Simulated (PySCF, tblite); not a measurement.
# C₅H₆: changes of charge, electronic excitations, EPR parameters, part 4 of 4

tblite 0.8.0 and PySCF 2.14.0. Atoms count from 0. The steps go on from the part before.

## Step 29: Changes of charge: wB97X-D3(BJ)/pcseg-1

This step combines the energies above: geometries from PBE0-D3(BJ)/def2-SVP, zero-point and thermal terms from PBE0-D3(BJ)/def2-SVP.

What the job is given:

```
{"job": {"kind": "rx", "dirs": [1], "geom": {"xc": "PBE0", "basis": "def2-SVP", "d3": "d3bj", "grid": 1}, "hess": 1, "level": {"xc": "wB97X", "basis": "pcseg-1", "d3": "d3bj", "grid": 2}}, "charge": 0, "multiplicity": 1}
C     -1.051439     0.747793    -0.206937
C      0.234175     1.158636    -0.159357
C      1.113691    -0.024097     0.093842
C      0.152402    -1.166228     0.183899
C     -1.102406    -0.699209     0.006679
H     -1.923815     1.381582    -0.376879
H      0.598268     2.179423    -0.282215
H      1.706398     0.092004     1.020998
H      1.855006    -0.169575    -0.714609
H      0.444057    -2.201529     0.364938
H     -2.018079    -1.293350     0.018113
```

Output (the driver's rows laid out field by field):

```text
ionisation and electron attachment, wB97X-D3(BJ)/pcseg-1 // PBE0-D3(BJ)/def2-SVP

row 1
  change                  oxidation
  charge                  1
  multiplicity            2
  vertical_ev             8.6219
  vertical_s2             0.769
  formula                 C5H6
  smiles                  [CH]1C=CC[CH+]1
  kept                    yes
  pieces                  1
  point_group             C2v
  adiabatic_electronic_ev 8.4543
  adiabatic_ev            8.4418
  free_energy_ev          8.4199
  s2                      0.773
  bonds_moved             0 4 1.464 1.406; 3 4 1.351 1.401; 0 1 1.351 1.401; 2 3 1.496 1.484
  spin_on                 3 C 0.474; 1 C 0.474
  charge_moved            1 C 0.212; 3 C 0.212; 4 C 0.098; 0 C 0.098
  vertical_back_ev        8.22
  relaxation_parent_ev    0.2343
  relaxation_ion_ev       0.1676
  reorganisation_ev       0.4019
```

It took 18 s on 1 thread of Arm Neoverse V1, shared host; peak memory 0.59 GiB.

Energy taken up on oxidation, or given off on reduction (eV; adiabatic with zero-point energy):

```
                    change          product  vertical  adiabatic  free energy  reorganisation  ⟨S²⟩
oxidation (multiplicity 2)  [CH]1C=CC[CH+]1      8.62       8.44         8.42            0.40  0.77
```

On oxidation to multiplicity 2 charge changes most on C1 (+0.21 e), C3 (+0.21 e), C4 (+0.10 e); the spin sits on C3 (0.47), C1 (0.47); the bond C0–C4 goes from 1.464 to 1.406 Å.

## Step 30: Single point (C₅H₆): TPSS/6-31G*

Geometry: PBE0-D3(BJ)/def2-SVP.

Settings changed since step 29:

```diff
@@ -1,2 +1,2 @@
-{"job": {"kind": "rx", "dirs": [1], "geom": {"xc": "PBE0", "basis": "def2-SVP", "d3": "d3bj", "grid": 1}, "hess": 1, "level": {"xc": "wB97X", "basis": "pcseg-1", "d3": "d3bj", "grid": 2}}, "charge": 0, "multiplicity": 1}
+{"job": {"kind": "sp", "xc": "TPSS", "basis": "6-31G*", "grid": 3}, "charge": 0, "multiplicity": 1}
 C     -1.051439     0.747793    -0.206937
```

What it wrote:

```text
coarse grid: 40736 points
cycle   1  E = -194.0700936408  dE =  5.018e-01  |g| = 4.698e-01  |ddm| = 3.187e+00
cycle   2  E = -194.0210265361  dE =  4.907e-02  |g| = 6.363e-01  |ddm| = 1.353e+00
cycle   3  E = -194.1334442830  dE = -1.124e-01  |g| = 5.939e-02  |ddm| = 9.040e-01
cycle   4  E = -194.1335629517  dE = -1.187e-04  |g| = 5.445e-02  |ddm| = 1.098e-01
cycle   5  E = -194.1343880019  dE = -8.251e-04  |g| = 7.930e-03  |ddm| = 6.015e-02
cycle   6  E = -194.1344038077  dE = -1.581e-05  |g| = 2.237e-03  |ddm| = 9.764e-03
cycle   7  E = -194.1344050716  dE = -1.264e-06  |g| = 1.317e-04  |ddm| = 2.202e-03
final grid: 129440 points
cycle   8  E = -194.1345568865  dE = -4.279e-08  |g| = 1.894e-04  |ddm| = 1.464e-03
cycle   9  E = -194.1345568789  dE =  7.687e-09  |g| = 2.537e-04  |ddm| = 4.924e-04
cycle  10  E = -194.1345568960  dE = -1.714e-08  |g| = 3.511e-05  |ddm| = 2.996e-04
cycle  11  E = -194.1345568963  dE = -3.286e-10  |g| = 1.368e-05  |ddm| = 5.175e-05
converged SCF energy = -194.1345568963
```

It took 8.2 s on 1 thread of Arm Neoverse V1, shared host; peak memory 0.59 GiB.

## Step 31: Single point (C5H6+ (doublet)): TPSS/6-31G*

Geometry: PBE0-D3(BJ)/def2-SVP, that of another charge or spin state.

Settings changed since step 30:

```diff
@@ -1,2 +1,2 @@
-{"job": {"kind": "sp", "xc": "TPSS", "basis": "6-31G*", "grid": 3}, "charge": 0, "multiplicity": 1}
+{"job": {"kind": "sp", "xc": "TPSS", "basis": "6-31G*", "grid": 3}, "charge": 1, "multiplicity": 2}
 C     -1.051439     0.747793    -0.206937
```

What it wrote:

```text
final grid: 129440 points
cycle   1  E = -193.7874733084  dE =  1.104e-02  |g| = 2.970e-01  |ddm| = 7.485e-01
cycle   2  E = -193.7598876641  dE =  2.759e-02  |g| = 3.733e-01  |ddm| = 7.383e-01
cycle   3  E = -193.8367698358  dE = -7.688e-02  |g| = 2.316e-02  |ddm| = 4.250e-01
cycle   4  E = -193.8369876787  dE = -2.178e-04  |g| = 1.344e-02  |ddm| = 3.833e-02
cycle   5  E = -193.8370971683  dE = -1.095e-04  |g| = 1.587e-03  |ddm| = 1.489e-02
cycle   6  E = -193.8370994899  dE = -2.322e-06  |g| = 4.749e-04  |ddm| = 2.418e-03
cycle   7  E = -193.8370997356  dE = -2.457e-07  |g| = 4.970e-04  |ddm| = 1.460e-03
cycle   8  E = -193.8370998721  dE = -1.366e-07  |g| = 1.666e-04  |ddm| = 6.278e-04
cycle   9  E = -193.8370998881  dE = -1.598e-08  |g| = 5.857e-05  |ddm| = 2.084e-04
cycle  10  E = -193.8370998902  dE = -2.054e-09  |g| = 9.211e-06  |ddm| = 6.330e-05
converged SCF energy = -193.8370998902
```

Wall time 16 s (1 thread of Arm Neoverse V1, shared host); peak memory 0.59 GiB.

## Step 32: Single point (C5H6): TPSS/6-31G*

Geometry: PBE0-D3(BJ)/def2-SVP, that of another charge or spin state.

What the job is given:

```
{"job": {"kind": "sp", "xc": "TPSS", "basis": "6-31G*", "grid": 3}, "charge": 0, "multiplicity": 1}
C     -1.085604     0.719263    -0.210247
C      0.249798     1.140967    -0.161752
C      1.134518    -0.022824     0.090425
C      0.171660    -1.147890     0.179790
C     -1.133118    -0.670539    -0.003021
H     -1.947719     1.367540    -0.381701
H      0.595722     2.170583    -0.289538
H      1.739532     0.094193     1.011918
H      1.886941    -0.168015    -0.710540
H      0.446708    -2.190613     0.361920
H     -2.038361    -1.281380     0.013501
```

What it wrote:

```text
coarse grid: 40736 points
cycle   1  E = -194.0668355908  dE =  4.701e-01  |g| = 4.561e-01  |ddm| = 3.177e+00
cycle   2  E = -194.0147531538  dE =  5.208e-02  |g| = 6.324e-01  |ddm| = 1.334e+00
cycle   3  E = -194.1259312395  dE = -1.112e-01  |g| = 8.741e-02  |ddm| = 8.960e-01
cycle   4  E = -194.1270872206  dE = -1.156e-03  |g| = 6.078e-02  |ddm| = 1.431e-01
cycle   5  E = -194.1281303911  dE = -1.043e-03  |g| = 5.318e-03  |ddm| = 6.418e-02
cycle   6  E = -194.1281373743  dE = -6.983e-06  |g| = 1.192e-03  |ddm| = 6.679e-03
final grid: 129440 points
cycle   7  E = -194.1282871087  dE =  2.945e-07  |g| = 1.662e-03  |ddm| = 3.102e-03
cycle   8  E = -194.1282861359  dE =  9.729e-07  |g| = 2.514e-03  |ddm| = 4.009e-03
cycle   9  E = -194.1282876730  dE = -1.537e-06  |g| = 6.799e-04  |ddm| = 2.892e-03
cycle  10  E = -194.1282878088  dE = -1.357e-07  |g| = 3.535e-05  |ddm| = 6.846e-04
cycle  11  E = -194.1282878090  dE = -2.648e-10  |g| = 2.121e-05  |ddm| = 6.032e-05
converged SCF energy = -194.1282878090
```

It took 8.6 s on 1 thread of Arm Neoverse V1, shared host; peak memory 0.59 GiB.

## Step 33: Single point (C5H6+ (doublet), [CH]1C=CC[CH+]1): TPSS/6-31G*

Geometry: PBE0-D3(BJ)/def2-SVP.

Settings changed since step 32:

```diff
@@ -1,2 +1,2 @@
-{"job": {"kind": "sp", "xc": "TPSS", "basis": "6-31G*", "grid": 3}, "charge": 0, "multiplicity": 1}
+{"job": {"kind": "sp", "xc": "TPSS", "basis": "6-31G*", "grid": 3}, "charge": 1, "multiplicity": 2}
 C     -1.085604     0.719263    -0.210247
```

What it wrote:

```text
final grid: 129440 points
cycle   1  E = -193.7913362339  dE =  1.361e-02  |g| = 3.062e-01  |ddm| = 7.400e-01
cycle   2  E = -193.7544072385  dE =  3.693e-02  |g| = 4.009e-01  |ddm| = 7.514e-01
cycle   3  E = -193.8424157323  dE = -8.801e-02  |g| = 4.884e-02  |ddm| = 4.432e-01
cycle   4  E = -193.8438062935  dE = -1.391e-03  |g| = 9.736e-03  |ddm| = 6.038e-02
cycle   5  E = -193.8438679641  dE = -6.167e-05  |g| = 1.753e-03  |ddm| = 1.201e-02
cycle   6  E = -193.8438709968  dE = -3.033e-06  |g| = 6.958e-04  |ddm| = 2.923e-03
cycle   7  E = -193.8438714218  dE = -4.250e-07  |g| = 5.741e-04  |ddm| = 1.460e-03
cycle   8  E = -193.8438716074  dE = -1.856e-07  |g| = 1.531e-04  |ddm| = 7.271e-04
cycle   9  E = -193.8438716163  dE = -8.914e-09  |g| = 1.021e-04  |ddm| = 2.555e-04
cycle  10  E = -193.8438716232  dE = -6.873e-09  |g| = 1.072e-05  |ddm| = 1.132e-04
converged SCF energy = -193.8438716232
```

Run time: 16 s. Hardware: 1 thread of Arm Neoverse V1, shared host; peak memory 0.59 GiB.

## Step 34: Changes of charge: TPSS/6-31G*

This step combines the energies above: geometries from PBE0-D3(BJ)/def2-SVP, zero-point and thermal terms from PBE0-D3(BJ)/def2-SVP.

What the job is given:

```
{"job": {"kind": "rx", "dirs": [1], "geom": {"xc": "PBE0", "basis": "def2-SVP", "d3": "d3bj", "grid": 1}, "hess": 1, "level": {"xc": "TPSS", "basis": "6-31G*", "grid": 3}}, "charge": 0, "multiplicity": 1}
C     -1.051439     0.747793    -0.206937
C      0.234175     1.158636    -0.159357
C      1.113691    -0.024097     0.093842
C      0.152402    -1.166228     0.183899
C     -1.102406    -0.699209     0.006679
H     -1.923815     1.381582    -0.376879
H      0.598268     2.179423    -0.282215
H      1.706398     0.092004     1.020998
H      1.855006    -0.169575    -0.714609
H      0.444057    -2.201529     0.364938
H     -2.018079    -1.293350     0.018113
```

Output (the driver's rows laid out field by field):

```text
ionisation and electron attachment, TPSS/6-31G* // PBE0-D3(BJ)/def2-SVP

row 1
  change                  oxidation
  charge                  1
  multiplicity            2
  vertical_ev             8.0942
  vertical_s2             0.759
  formula                 C5H6
  smiles                  [CH]1C=CC[CH+]1
  kept                    yes
  pieces                  1
  point_group             C2v
  adiabatic_electronic_ev 7.9099
  adiabatic_ev            7.8974
  free_energy_ev          7.8756
  s2                      0.761
  bonds_moved             0 4 1.464 1.406; 3 4 1.351 1.401; 0 1 1.351 1.401; 2 3 1.496 1.484
  spin_on                 3 C 0.47; 1 C 0.47
  charge_moved            1 C 0.199; 3 C 0.199; 4 C 0.1; 0 C 0.1
  vertical_back_ev        7.7394
  relaxation_parent_ev    0.1706
  relaxation_ion_ev       0.1843
  reorganisation_ev       0.3549
```

Run time: 49 s. Hardware: 1 thread of Arm Neoverse V1, shared host; peak memory 0.59 GiB.

Energy taken up on oxidation, or given off on reduction (eV; adiabatic with zero-point energy):

```
                    change          product  vertical  adiabatic  free energy  reorganisation  ⟨S²⟩
oxidation (multiplicity 2)  [CH]1C=CC[CH+]1      8.09       7.90         7.88            0.35  0.76
```

On oxidation to multiplicity 2 charge changes most on C1 (+0.20 e), C3 (+0.20 e), C4 (+0.10 e); the spin sits on C3 (0.47), C1 (0.47); the bond C0–C4 goes from 1.464 to 1.406 Å.

## Step 35: Summary of results

The summary covers parts 1 to 4.

| quantity | value |
| --- | --- |
| strongest single infrared mode (GFN2-xTB) | 3137 cm⁻¹, 97 km/mol |
| zero-point energy (GFN2-xTB) | 56.8 kcal/mol |
| point group | C2v |
| rotational constants (main isotopes) | 8.47, 8.26, 4.29 GHz |
| ionisation energy (wB97X-D3(BJ)/ma-def2-TZVP) | vertical 8.49 eV, adiabatic 8.32 eV |
| lowest singlet (PBE0/def2-SVPD) | 5.13 eV (242 nm), f = 0.084 |
| ionisation energy (HF/6-31G*) | vertical 6.95 eV, adiabatic 6.77 eV |
| ionisation energy (wB97X-D3(BJ)/pcseg-1) | vertical 8.62 eV, adiabatic 8.44 eV |
| ionisation energy (TPSS/6-31G*) | vertical 8.09 eV, adiabatic 7.90 eV |

What this shows: No mode is imaginary among the 27: a minimum at this level. The strongest single mode, at 3137 cm⁻¹, moves mainly H6 and H9. GFN2-xTB is a fitted tight-binding method: band positions and strengths are rough. Its intensities can rank the bands wrongly. Relaxing lowered the energy by 0.045 eV in 2 steps; the close pair that moved most is C4–H10, from 1.075 to 1.092 Å (PBE0/def2-SVP). At wB97X-D3(BJ)/ma-def2-TZVP, relaxation with the zero-point term after oxidation moves the energy taken up from 8.49 eV (vertical) to 8.32 eV (adiabatic, with zero-point energy). The lowest singlet, at 5.13 eV, is HOMO→LUMO 0.98 and is bright. In step 23 the state is spin-contaminated.

Measured adiabatic value: 8.57 eV (“Decomposition of Picolyl Radicals at High Temperature: A Mass Selective Threshold Photoelectron Spectroscopy Study”, 2019, pmc:6972682); the calculated adiabatic value at wB97X-D3(BJ)/ma-def2-TZVP, 8.32 eV, differs by -0.25 eV.
